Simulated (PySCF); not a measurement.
# HNO2 (nitrous acid) at r2SCAN/STO-3G

Aim: the energy change on altering one bond length of HNO2 (nitrous acid) at r2SCAN/STO-3G, from 2 runs. 

The calculation is run with PySCF 2.14.0.

11 further runs of the same task are left out: 11 set aside as unsound or not needed.

**What is known from experiment.**

Nitrous acid has planar trans and cis conformers, which need separate calculations. For the ideal gas at 0 K, a reference work gives formation enthalpies from the elements of $-17.37 \pm 0.32$ kcal/mol (trans) and $-16.85 \pm 0.32$ kcal/mol (cis) [1]. Another compilation gives $-78.66$ and $-76.57$ kJ/mol, respectively, for the gas [2]; these fit room temperature rather than 0 K, since the thermal shift makes the formation enthalpy more negative by roughly 6 kJ/mol. Both place trans lower, by $0.52$ kcal/mol [1] and $2.09$ kJ/mol [2]. Zero-point energy makes the 0 K formation enthalpies less negative than static reaction energies, by roughly 5 kcal/mol. The total dipole moment of the gas-phase cis conformer is compiled as $1.423$ D [4].

Infrared spectra were taken at 11 K in solid argon, on material sublimed from electron-irradiated ice and redeposited with the argon; both conformers were identified by comparison with literature band positions [3]. The trans lines include the O–H stretch at $3568.4$ cm$^{-1}$, the N=O stretch at $1688.1$ cm$^{-1}$ and, as the lower member of a close pair, the N–O–H bend at $1263.8$ cm$^{-1}$ [3]. For cis, the N=O stretch lies at $1632.8$ cm$^{-1}$ and the N–O stretch at $850.2$ cm$^{-1}$ [3]. These are anharmonic fundamentals of a molecule held in a matrix. A harmonic calculation should place the O–H stretch higher, by roughly 200 cm$^{-1}$, mostly through anharmonicity, with a smaller contribution from the lowering of this mode by argon.

Sources

[1] a printed reference work, on enthalpies of formation of small gas molecules
[2] a printed reference work, on thermochemical data and chemical exergy of inorganic compounds
[3] "VIZSLA -- Versatile Ice Zigzag Sublimation Setup for Laboratory Astrochemistry" (2021, arXiv:2107.00445)
[4] a printed reference work, on electric dipole moments of small molecules

The runs below aren't set against these values.

## Step 1: The structure to begin with

HNO2: 4 atoms, total charge 0, spin state singlet. SMILES: `O=NO`. The coordinates come from a GFN2-xTB relaxation.

Bond lengths: O1–N2 1.181 Å, N2–O3 1.392 Å, O3–H4 0.968 Å. Angles: O1–N2–O3 113.7°, N2–O3–H4 106.9°.

## Step 2: The energy at r2SCAN/STO-3G

Input file geometry.xyz:

```xyz
4
HNO2
O      0.424700     0.045690     1.471310
N      0.319310    -0.411420     0.387280
O     -0.357270     0.415910    -0.505360
H     -0.386730    -0.050180    -1.353230
```

Input file calc.py:

```python
from pyscf import gto, dft

mol = gto.M(
    atom='geometry.xyz',
    verbose=3,
    max_memory=1860,
    basis='sto-3g',
)

ks = dft.RKS(mol, xc='r2scan')
ks.grids.level = 5
ks.conv_tol = 1e-10
ks.kernel()
if not ks.converged:
    ks = ks.newton().run(ks.mo_coeff, ks.mo_occ)

e_tot = ks.e_tot
print(f'total energy: {e_tot:.8f} hartree')
```

Run with:

```bash
$ OMP_NUM_THREADS=1 python calc.py
```

The program printed:

```text
converged SCF energy = -202.825759900037
total energy: -202.82575990 hartree
```

It took 3.3 s on 1 thread of Arm Neoverse V1, shared host; peak memory 0.19 GiB.

## Step 3: The distorted shape

Input file job.py:

```python
from pyscf import gto, dft

mol = gto.M(
    atom='''
O        0.439431       0.278747       1.895267
N        0.334041      -0.178363       0.811237
O       -0.342539       0.648967      -0.081403
H       -0.386730      -0.050180      -1.353230
''',
    max_memory=1860,
    charge=0,
    basis='sto-3g',
    verbose=4,
    spin=0,
)

ks = dft.RKS(mol)
ks.xc = 'r2scan'
ks.grids.level = 5
ks.conv_tol = 1e-10
ks.kernel()
if not ks.converged:
    ks = ks.newton().run(ks.mo_coeff, ks.mo_occ)

energy = ks.e_tot
print(f'total energy: {energy:.8f} hartree')
```

Run with:

```bash
$ OMP_NUM_THREADS=1 python job.py
```

The program printed:

```text
PySCF version 2.14.0

[INPUT] num. atoms = 4
[INPUT] num. electrons = 24
[INPUT] charge = 0
[INPUT] spin (= nelec alpha-beta = 2S) = 0
[INPUT] symmetry False subgroup None
[INPUT] Mole.unit = angstrom
[INPUT] Symbol           X                Y                Z      unit          X                Y                Z       unit  Magmom
[INPUT]  1 O      0.439431000000   0.278747000000   1.895267000000 AA    0.830404240644   0.526755488044   3.581535562926 Bohr   0.0
[INPUT]  2 N      0.334041000000  -0.178363000000   0.811237000000 AA    0.631246004376  -0.337057220756   1.533015752114 Bohr   0.0
[INPUT]  3 O     -0.342539000000   0.648967000000  -0.081403000000 AA   -0.647304896982   1.226369893881  -0.153829375718 Bohr   0.0
[INPUT]  4 H     -0.386730000000  -0.050180000000  -1.353230000000 AA   -0.730813784153  -0.094826456931  -2.557234083545 Bohr   0.0

nuclear repulsion = 67.8592326363145
number of shells = 10
number of NR pGTOs = 48
number of NR cGTOs = 16
basis = sto-3g
ecp = {}

******** <class 'pyscf.dft.rks.RKS'> ********
method = RKS
initial guess = minao
damping factor = 0
level_shift factor = 0
DIIS = <class 'pyscf.scf.diis.CDIIS'>
diis_start_cycle = 1
diis_space = 8
diis_damp = 0
SCF conv_tol = 1e-10
SCF conv_tol_grad = None
SCF max_cycles = 50
direct_scf = True
direct_scf_tol = 1e-13
XC library pyscf.dft.libxc version 7.0.0
    S. Lehtola, C. Steigemann, M. J.T. Oliveira, and M. A.L. Marques.,  SoftwareX 7, 1–5 (2018)
XC functionals = r2scan
    J. W. Furness, A. D. Kaplan, J. Ning, J. P. Perdew, and J. Sun.,  J. Phys. Chem. Lett. 11, 8208-8215 (2020)
    J. W. Furness, A. D. Kaplan, J. Ning, J. P. Perdew, and J. Sun.,  J. Phys. Chem. Lett. 11, 9248-9248 (2020)
    J. W. Furness, A. D. Kaplan, J. Ning, J. P. Perdew, and J. Sun.,  J. Phys. Chem. Lett. 11, 8208-8215 (2020)
    J. W. Furness, A. D. Kaplan, J. Ning, J. P. Perdew, and J. Sun.,  J. Phys. Chem. Lett. 11, 9248-9248 (2020)
radial grids:
    Treutler-Ahlrichs [JCP 102, 346 (1995); DOI:10.1063/1.469408] (M4) radial grids

becke partition: Becke, JCP 88, 2547 (1988); DOI:10.1063/1.454033
pruning grids: <function nwchem_prune>
grids dens level: 5
symmetrized grids: False
atomic radii adjust function: <function treutler_atomic_radii_adjust>
small_rho_cutoff = 0
Set gradient conv threshold to 1e-05
Initial guess from minao.
tot grids = 151616
init E= -203.142947170931
  HOMO = -0.222919697157551  LUMO = -0.0630265415562633  gap/eV = 4.35091
cycle= 1 E= -202.600610977832  delta_E= 0.542  |g|= 0.683  |ddm|= 2.96
  HOMO = 0.0135665292005402  LUMO = 0.0563313896121287  gap/eV = 1.16369
cycle= 2 E= -201.996831557078  delta_E= 0.604  |g|= 1.48  |ddm|= 2.62
  HOMO = -0.102767175107786  LUMO = 0.00822456884977518  gap/eV = 3.02024
cycle= 3 E= -202.699316315199  delta_E= -0.702  |g|= 0.423  |ddm|= 2.06
  HOMO = -0.0949979109773675  LUMO = 0.00556790557581577  gap/eV = 2.73654
cycle= 4 E= -202.748386760628  delta_E= -0.0491  |g|= 0.143  |ddm|= 0.681
  HOMO = -0.0884521721433864  LUMO = -0.00094413017278383  gap/eV = 2.38122
cycle= 5 E= -202.754545257879  delta_E= -0.00616  |g|= 0.0361  |ddm|= 0.225
  HOMO = -0.0965885361034469  LUMO = 0.00200292963231963  gap/eV = 2.68281
cycle= 6 E= -202.75537552044  delta_E= -0.00083  |g|= 0.00788  |ddm|= 0.0875
  HOMO = -0.0961022832163967  LUMO = 0.00104176902178188  gap/eV = 2.64342
cycle= 7 E= -202.755398179837  delta_E= -2.27e-05  |g|= 0.000917  |ddm|= 0.0112
  HOMO = -0.0961343851689335  LUMO = 0.00100541583874125  gap/eV = 2.64331
cycle= 8 E= -202.755398456395  delta_E= -2.77e-07  |g|= 6.95e-05  |ddm|= 0.00104
  HOMO = -0.0961407985515284  LUMO = 0.000999108085503408  gap/eV = 2.64331
cycle= 9 E= -202.755398458066  delta_E= -1.67e-09  |g|= 2.73e-06  |ddm|= 9.28e-05
  HOMO = -0.0961412771197389  LUMO = 0.000998714383193655  gap/eV = 2.64331
cycle= 10 E= -202.755398458068  delta_E= -2.56e-12  |g|= 3.52e-07  |ddm|= 3.65e-06
  HOMO = -0.0961413088274552  LUMO = 0.000998805385257318  gap/eV = 2.64332
Extra cycle  E= -202.755398458067  delta_E= 6.25e-13  |g|= 1.37e-06  |ddm|= 2.12e-06
converged SCF energy = -202.755398458067
total energy: -202.75539846 hartree
```

Wall time 3.3 s (1 thread of Arm Neoverse V1, shared host); peak memory 0.19 GiB.

## Step 4: Results

At r2SCAN/STO-3G:

```
                                                         quantity          value
                                        first shape: total energy  -202.82576 Eh
                                       first shape: dipole moment         1.90 D
                                         first shape: HOMO energy       -2.63 eV
                                         first shape: LUMO energy        0.38 eV
                                       first shape: HOMO–LUMO gap        3.01 eV
                                    distorted shape: total energy  -202.75540 Eh
                                   distorted shape: dipole moment         1.73 D
                                     distorted shape: HOMO energy       -2.62 eV
                                     distorted shape: LUMO energy        0.03 eV
                                   distorted shape: HOMO–LUMO gap        2.64 eV
energy change with the O3–H4 bond stretched from 0.968 to 1.452 Å       1.915 eV
```

What this shows: One bond (distorted shape) is far stretched, which a spin-restricted single reference describes badly; a broken-symmetry solution may lie lower. With the O3–H4 bond stretched from 0.968 to 1.452 Å the energy rises by 1.91 eV (185 kJ/mol). The first shape isn't relaxed at this level, so the change isn't measured from a minimum. A restricted reference can't describe the breaking bond well at this length. The minimal basis adds a large error of its own. Mulliken charges (first shape) run from -0.19 on O3 to +0.24 on H4; they depend strongly on the basis.
